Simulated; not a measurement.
# PdSb (P6_3/mmc): calculation against reference values

Measured values to be reproduced:
- lattice constant a: 4.078 Å (hexagonal a; a printed reference work on crystal structures of NiAs-type and related compounds)
- lattice constant c: 5.593 Å (hexagonal c; a printed reference work on crystal structures of NiAs-type and related compounds)

A 4-atom cell of PdSb started from a crystallographic database, relaxed with r2SCAN in a PAW code. Space group P6_3/mmc (No. 194), hexagonal; a = 4.099 Å, c = 5.663 Å in the conventional setting, 20.60 Å³ an atom. Sb has 6 Pd at 2.76 Å; Pd has 6 Sb at 2.76 Å and 2 Pd at 2.83 Å. The values are computed, spin-unpolarised.

```xyz
4
Lattice="4.0990 0.0000 0.0000 -2.0495 3.5498 0.0000 0.0000 0.0000 5.6632" Properties=species:S:1:pos:R:3 pbc="T T T"
Sb    0.0000    2.3666    1.4158
Sb    2.0495    1.1833    4.2474
Pd    0.0000    0.0000    0.0000
Pd    0.0000    0.0000    2.8316
```

Calculated gaps on this cell:

| level | k mesh | gap (eV) | edges | least direct gap (eV) |
| --- | --- | --- | --- | --- |
| PBE | 12×12×4 | none (overlap 4.00) | – | 0.00 |
| r2SCAN | 12×12×4 | none (overlap 4.20) | – | 0.00 |

Set against measured values:
- Lattice constant a, measured 4.078 Å: PBE 4.123 (+1.1 %), r2SCAN 4.099 (+0.5 %).
- Lattice constant c, measured 5.593 Å: PBE 5.745 (+2.7 %), r2SCAN 5.663 (+1.3 %).
The calculated lattice is static; the measured one holds thermal expansion and zero-point motion. Reports marked as nanostructured, strained, doped, implanted or mixed samples, and transport gaps, were set aside.

No spin-orbit coupling is included; it can move band edges with weight on the heavy atoms by tenths of an eV.

Where bands overlap the cell is a metal at that level, and these k meshes limit energies, forces and stress.

Wall time of the runs with 4 atoms in the input: PBE band structure, 4.3 s; PBE relaxation, 6.4 s; r2SCAN single point, 7.9 s; r2SCAN relaxation, 15 s. They ran on 2 threads (processor not recorded). Launch command: `dft run input.yaml --threads 2 --pin off --max-ram 2211MiB --backend cpu --events-out ev --progress --plain --runs-dir out`. This isn't a like-for-like benchmark. The program was a development build.
